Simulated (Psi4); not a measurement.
# C6H12 (cyclohexane) at HSE06/6-31G(d) (spherical functions)

What is the energy change on altering one bond length of C6H12 (cyclohexane) at HSE06/6-31G* (spherical functions)? Input form: a Python script.

The calculation is run with Psi4 1.11.

1 further run of the same task is left out (set aside as unsound or not needed). Runs told in other sessions of the task aren't counted.

**What is known from experiment.**

Cyclohexane ($\mathrm{C_6H_{12}}$): measured properties of the molecule

Q: What is the enthalpy of formation of the gas?
A: Reference works give standard values of $-123.14$ [1] and $-123.4$ kJ/mol [2], and $-83.72$ kJ/mol at 0 K [3]. The 0 K value is the one to set beside a calculation without thermal terms. It still contains zero-point energy, roughly 4.6 eV for the molecule, which is only partly offset by that of the elements and so makes the formation enthalpy less negative than a static result.

Q: How far apart are the conformers?
A: A compiled experimental value puts the twist-boat 5.5 kcal/mol above the chair [8]. It was derived from infrared spectra of hot vapour trapped in a matrix, so it is not a direct gas-phase energy difference.

Q: Which vibrations have been observed?
A: A reference work lists the $E_u$ skeletal deformation at 248 cm$^{-1}$, from infrared work on liquid and vapour [6]. Bands at 1456, 2856 and 2933 cm$^{-1}$ were seen in reflection-absorption difference spectra at 20 K [5]. These belong to cyclohexane formed by exposing benzene in porous amorphous water ice to hydrogen atoms [5], so they include the influence of the ice and are not free-molecule frequencies. The two upper bands may also overlap those of partially hydrogenated species. For these two, which are C–H stretches, anharmonicity matters more: harmonic frequencies should lie roughly 4 to 5% higher.

Q: What is the polarisability?
A: The compiled mean polarisability volume is $110.4\times10^{-25}$ cm$^3$ [4].

Q: What is the proton NMR shift?
A: The $\mathrm{CH_2}$ protons are listed at 1.4 ppm [7]. A single rigid chair has distinct axial and equatorial protons, which rapid ring inversion averages into one signal at room temperature.

Sources

[1] a printed reference work, on standard thermodynamic data of inorganic and organic substances
[2] a printed reference work, on standard thermodynamic data of inorganic and organic substances
[3] a printed reference work, on standard thermodynamic properties of substances
[4] a printed reference work, on physical properties of adsorbate gases and vapors
[5] "Penetration of Non-energetic Hydrogen Atoms into Amorphous Solid Water and their Reaction with Embedded Benzene and Naphthalene" (2022, arXiv:2205.15472)
[6] a printed reference work, on vibrational spectra of alkanes and cycloalkanes
[7] a printed reference work, on proton NMR chemical shifts of organic compounds
[8] a printed reference work, on molecular mechanics, torsional barriers and conformational energies

The runs below aren't set against these values.

## Step 1: The structure to begin with

The species is C6H12 (18 atoms), meant as a singlet with charge 0. SMILES: `C1CCCCC1`. The coordinates come from a PBE0-D4/def2-TZVP relaxation. This is one conformer, not always the lowest.

Some bond lengths: C1–C2 1.523 Å, C2–C3 1.523 Å, C3–C4 1.523 Å, C4–C5 1.523 Å, C1–C6 1.523 Å, C5–C6 1.523 Å, C1–H7 1.098 Å, C1–H8 1.094 Å, C2–H9 1.094 Å, C2–H10 1.098 Å, C3–H11 1.098 Å, C3–H12 1.094 Å, C4–H13 1.094 Å, C4–H14 1.098 Å, C5–H15 1.094 Å, C5–H16 1.098 Å. Some angles: C1–C2–C3 111.4°, C2–C1–C6 111.3°, C2–C3–C4 111.4°, C3–C4–C5 111.3°, C4–C5–C6 111.4°, C1–C6–C5 111.4°, C1–C2–H9 110.3°, C1–C2–H10 109.1°, C3–C2–H9 110.3°, C3–C2–H10 109.1°.

## Step 2: Energy and gradient at HSE06/6-31G(d) (spherical functions)

c6h12.xyz

```xyz
18
C6H12
C     -0.674400     1.121620    -0.670170
C      0.748090     1.257610    -0.143380
C      1.462600    -0.087190    -0.122410
C      0.674400    -1.121620     0.670170
C     -0.748090    -1.257610     0.143380
C     -1.462600     0.087190     0.122410
H     -0.639430     0.816280    -1.723860
H     -1.183830     2.089710    -0.644310
H      1.309880     1.977570    -0.746220
H      0.716030     1.662980     0.876120
H      1.587310    -0.443510    -1.153050
H      2.469350     0.023290     0.291850
H      1.183830    -2.089710     0.644310
H      0.639430    -0.816280     1.723860
H     -1.309880    -1.977570     0.746220
H     -0.716030    -1.662980    -0.876120
H     -1.587310     0.443510     1.153050
H     -2.469350    -0.023290    -0.291850
```

job.py

```python
import psi4

psi4.set_memory(2200000000)
psi4.set_num_threads(1)
psi4.set_output_file('output.dat', False)

with open('c6h12.xyz') as f:
    atoms = ''.join(f.readlines()[2:])
m = psi4.geometry('0 1\n' + atoms + 'symmetry c1\nno_reorient\nno_com')

options = {'basis': '6-31G*', 'puream': True, 'e_convergence': 1e-09, 'd_convergence': 1e-08, 'scf_type': 'pk', 'dft_radial_points': 99, 'dft_spherical_points': 590}
psi4.set_options(options)

energy_value = psi4.gradient("hse06")
print('gradient / Eh bohr^-1')
print(energy_value.np.round(6))
```

On the command line:

```
$ python job.py
```

output.dat:

```text
[...]
  Running in c1 symmetry.
[...]
  Nuclear repulsion =  256.997799272149564
[...]
  Multiplicity = 1
[...]
  Nalpha       = 24
  Nbeta        = 24
[...]
    Number of basis functions: 108
[...]
   @RKS iter   1:  -235.12903315387950   -9.62811e-03   8.54315e-03 DIIS/ADIIS
[...]
   @RKS iter   9:  -235.60335166008264    6.73595e-12   8.52003e-09 DIIS
[...]
    Orbital Energies [Eh]
    ---------------------
    Doubly Occupied:
       1A    -10.196633     2A    -10.196580     3A    -10.196580
       4A    -10.196396     5A    -10.196396     6A    -10.196254
       7A     -0.834078     8A     -0.740518     9A     -0.740514
      10A     -0.601760    11A     -0.601754    12A     -0.544268
      13A     -0.473839    14A     -0.432235    15A     -0.427303
      16A     -0.427291    17A     -0.367803    18A     -0.367802
      19A     -0.363605    20A     -0.328654    21A     -0.328639
      22A     -0.302412    23A     -0.285751    24A     -0.285749
[...]
  @RKS Final Energy:  -235.60335166008264
   => Energetics <=
    Nuclear Repulsion Energy =            256.9977992721495639
    One-Electron Energy =                -825.1764862937557155
    Two-Electron Energy =                 361.3334016483697155
    DFT Exchange-Correlation Energy =     -28.7580662868462333
    Empirical Dispersion Energy =           0.0000000000000000
    VV10 Nonlocal Energy =                  0.0000000000000000
    Total Energy =                       -235.6033516600826658
[...]
 Multipole Moments:
 ------------------------------------------------------------------------------------
     Multipole            Electronic (a.u.)      Nuclear  (a.u.)        Total (a.u.)
 ------------------------------------------------------------------------------------
 L = 1.  Multiply by 2.5417464519 to convert [e a0] to [Debye]
 Dipole X            :          0.0000000            0.0000000            0.0000000
 Dipole Y            :          0.0000000           -0.0000000            0.0000000
 Dipole Z            :         -0.0000000            0.0000000           -0.0000000
 Magnitude           :                                                    0.0000000
[...]
  -Total Gradient:
     Atom            X                  Y                   Z
    ------   -----------------  -----------------  -----------------
       1        0.000531111638    -0.000801470759     0.000879820753
       2       -0.000581624132    -0.001141213014    -0.000229440247
       3       -0.001204621053     0.000196742186     0.000444731387
       4       -0.000531111632     0.000801470758    -0.000879820785
       5        0.000581624134     0.001141213012     0.000229440214
       6        0.001204621054    -0.000196742186    -0.000444731387
       7       -0.000039885451     0.000493945519     0.001846800261
       8        0.000994132950    -0.001862699470     0.000063479532
       9       -0.001098251845    -0.001457586712     0.001070839621
      10        0.000021521111    -0.000752468720    -0.001754886214
      11       -0.000278521432     0.000615983764     0.001785050994
      12       -0.001990163765    -0.000177444011    -0.000699265850
[...]
```

Standard output:

```text
gradient / Eh bohr^-1
[[ 5.310e-04 -8.010e-04  8.800e-04]
 [-5.820e-04 -1.141e-03 -2.290e-04]
 [-1.205e-03  1.970e-04  4.450e-04]
 [-5.310e-04  8.010e-04 -8.800e-04]
 [ 5.820e-04  1.141e-03  2.290e-04]
 [ 1.205e-03 -1.970e-04 -4.450e-04]
 [-4.000e-05  4.940e-04  1.847e-03]
 [ 9.940e-04 -1.863e-03  6.300e-05]
 [-1.098e-03 -1.458e-03  1.071e-03]
 [ 2.200e-05 -7.520e-04 -1.755e-03]
 [-2.790e-04  6.160e-04  1.785e-03]
 [-1.990e-03 -1.770e-04 -6.990e-04]
 [-9.940e-04  1.863e-03 -6.300e-05]
 [ 4.000e-05 -4.940e-04 -1.847e-03]
 [ 1.098e-03  1.458e-03 -1.071e-03]
 [-2.200e-05  7.520e-04  1.755e-03]
 [ 2.790e-04 -6.160e-04 -1.785e-03]
 [ 1.990e-03  1.770e-04  6.990e-04]]
```

Wall time 92 s (1 thread of INTEL XEON PLATINUM 8581C at 2.30GHz (Emerald Rapids), shared host); peak memory 1.2 GiB.

## Step 3: The distorted shape

run.py

```python
import psi4

psi4.set_memory('2200 MB')
psi4.set_num_threads(1)
psi4.set_output_file('psi4.out', False)

molecule = psi4.geometry("""
C
C 1 1.522984
C 2 1.522974 1 111.3531
C 3 1.522986 2 111.3529 1 -55.07472
C 4 1.522984 3 111.34774 2 55.07173
C 5 1.522974 4 111.3531 3 -55.07183
H 1 1.097596 2 109.0952 3 -65.39161
H 1 1.094251 7 106.47732 6 -119.08179
H 2 1.094242 3 110.34655 4 -177.97446
H 2 1.097603 9 106.48215 3 118.25908
H 3 1.4269 2 109.08871 9 -57.52446
H 3 1.094241 11 106.4827 4 119.08311
H 4 1.094251 5 110.3443 6 -177.96199
H 4 1.097596 13 106.47732 5 118.26297
H 5 1.094242 6 110.34655 1 177.97446
H 5 1.097603 15 106.48215 6 -118.25908
H 6 1.097604 5 109.08868 15 57.52447
H 6 1.094241 17 106.48272 1 -119.08312
symmetry c1
""")

psi4.set_options({
    'basis': '6-31G*',
    'reference': 'rks',
    'puream': True,
    'e_convergence': 1e-09,
    'd_convergence': 1e-08,
    'scf_type': 'pk',
    'dft_radial_points': 99,
    'dft_spherical_points': 590,
})

result, w = psi4.gradient('hse06', molecule=molecule, return_wfn=True)
psi4.oeprop(w, 'DIPOLE', 'MULLIKEN_CHARGES', 'QUADRUPOLE')
print('gradient / Eh bohr^-1')
print(result.np.round(6))
print(f'energy = {w.energy():.10f} Eh')
for k, v in sorted(psi4.core.scalar_variables().items()):
    print(f'{k:45s} {v:18.10f}')
```

On the command line:

```
$ python run.py
```

psi4.out, shortened:

```text
[...]
  Running in c1 symmetry.
[...]
  Nuclear repulsion =  255.719836387233300
[...]
  Multiplicity = 1
[...]
  Nalpha       = 24
  Nbeta        = 24
[...]
    Number of basis functions: 108
[...]
   @RKS iter   1:  -235.07769892354801   -7.47675e-02   8.61724e-03 DIIS/ADIIS
[...]
   @RKS iter  11:  -235.56803496964184   -4.91696e-12   4.35521e-09 DIIS
[...]
  @RKS Final Energy:  -235.56803496964184
   => Energetics <=
    Nuclear Repulsion Energy =            255.7198363872333005
    One-Electron Energy =                -822.5638286802980019
    Two-Electron Energy =                 359.9618009630623305
    DFT Exchange-Correlation Energy =     -28.6858436396394403
    Empirical Dispersion Energy =           0.0000000000000000
    VV10 Nonlocal Energy =                  0.0000000000000000
    Total Energy =                       -235.5680349696418432
[...]
  -Total Gradient:
     Atom            X                  Y                   Z
    ------   -----------------  -----------------  -----------------
       1       -0.000783535642    -0.001210516656     0.001322279324
       2       -0.007370207483     0.003454842473     0.001641326566
       3       -0.057188515827     0.029828446746     0.017077472675
       4       -0.007061966537     0.004076062793     0.001637845704
       5        0.000528444601     0.001337294651     0.001318208785
       6        0.000902916510    -0.000478237030     0.000753191868
       7       -0.001433182100     0.000663909775    -0.000133106672
       8        0.000228595073    -0.002047226775     0.000663052108
       9       -0.001095526348    -0.001045221210    -0.000816898198
      10        0.002426317291     0.000295070644    -0.001614244997
      11        0.072868530114    -0.037999542307    -0.021283053034
      12       -0.005589314583     0.002914175198    -0.000461154672
[...]
```

Standard output:

```text
gradient / Eh bohr^-1
[[-7.8400e-04 -1.2110e-03  1.3220e-03]
 [-7.3700e-03  3.4550e-03  1.6410e-03]
 [-5.7189e-02  2.9828e-02  1.7077e-02]
 [-7.0620e-03  4.0760e-03  1.6380e-03]
 [ 5.2800e-04  1.3370e-03  1.3180e-03]
 [ 9.0300e-04 -4.7800e-04  7.5300e-04]
 [-1.4330e-03  6.6400e-04 -1.3300e-04]
 [ 2.2900e-04 -2.0470e-03  6.6300e-04]
 [-1.0960e-03 -1.0450e-03 -8.1700e-04]
 [ 2.4260e-03  2.9500e-04 -1.6140e-03]
 [ 7.2869e-02 -3.8000e-02 -2.1283e-02]
 [-5.5890e-03  2.9140e-03 -4.6100e-04]
 [ 2.2800e-04  1.4930e-03 -8.1600e-04]
 [ 1.1480e-03 -2.1720e-03 -1.6060e-03]
 [ 1.8110e-03  9.8800e-04  6.6400e-04]
 [-1.3530e-03  8.0200e-04 -1.2500e-04]
 [ 1.7380e-03 -9.0300e-04 -2.5900e-04]
 [-6.0000e-06  3.0000e-06  2.0380e-03]]
energy = -235.5680349696 Eh
CURRENT ENERGY                                   -235.5680349696
CURRENT REFERENCE ENERGY                         -235.5680349696
DD SOLVATION ENERGY                                 0.0000000000
DFT FUNCTIONAL TOTAL ENERGY                      -235.5680349696
DFT TOTAL ENERGY                                 -235.5680349696
DFT VV10 ENERGY                                     0.0000000000
DFT XC ENERGY                                     -28.6858436396
GRID ELECTRONS ALPHA                               23.9999993364
GRID ELECTRONS BETA                                23.9999993364
GRID ELECTRONS TOTAL                               47.9999986727
NUCLEAR REPULSION ENERGY                          255.7198363872
ONE-ELECTRON ENERGY                              -822.5638286803
PCM POLARIZATION ENERGY                             0.0000000000
PE ENERGY                                           0.0000000000
SCF ITERATION ENERGY                             -235.5680349696
SCF ITERATIONS                                     11.0000000000
SCF TOTAL ENERGY                                 -235.5680349696
TWO-ELECTRON ENERGY                               359.9618009631
XC GRID RADIAL POINTS                              99.0000000000
XC GRID SPHERICAL POINTS                          590.0000000000
XC GRID TOTAL POINTS                           964025.0000000000
```

Wall time 1.8 min (1 thread of INTEL XEON PLATINUM 8581C at 2.30GHz (Emerald Rapids), shared host); peak memory 1.2 GiB.

## Step 4: What came out

At HSE06/6-31G* (spherical functions):

```
                                                          quantity          value
                                         first shape: total energy  -235.60335 Eh
                                        first shape: dipole moment         0.00 D
                                          first shape: HOMO energy       -7.78 eV
                                          first shape: LUMO energy        2.34 eV
                                        first shape: HOMO–LUMO gap       10.12 eV
                             first shape: largest force on an atom     0.109 eV/Å
                                     distorted shape: total energy  -235.56803 Eh
                                    distorted shape: dipole moment         0.42 D
                                      distorted shape: HOMO energy       -7.82 eV
                                      distorted shape: LUMO energy        1.53 eV
                                    distorted shape: HOMO–LUMO gap        9.35 eV
                         distorted shape: largest force on an atom     4.365 eV/Å
energy change with the C3–H11 bond stretched from 1.098 to 1.427 Å       0.961 eV
```

**Reading.** With the C3–H11 bond stretched from 1.098 to 1.427 Å the energy rises by 0.96 eV (92.7 kJ/mol). The first shape isn't relaxed at this level, so the change isn't measured from a minimum. Mulliken charges (distorted shape) run from -0.32 on C6 to +0.17 on H9.
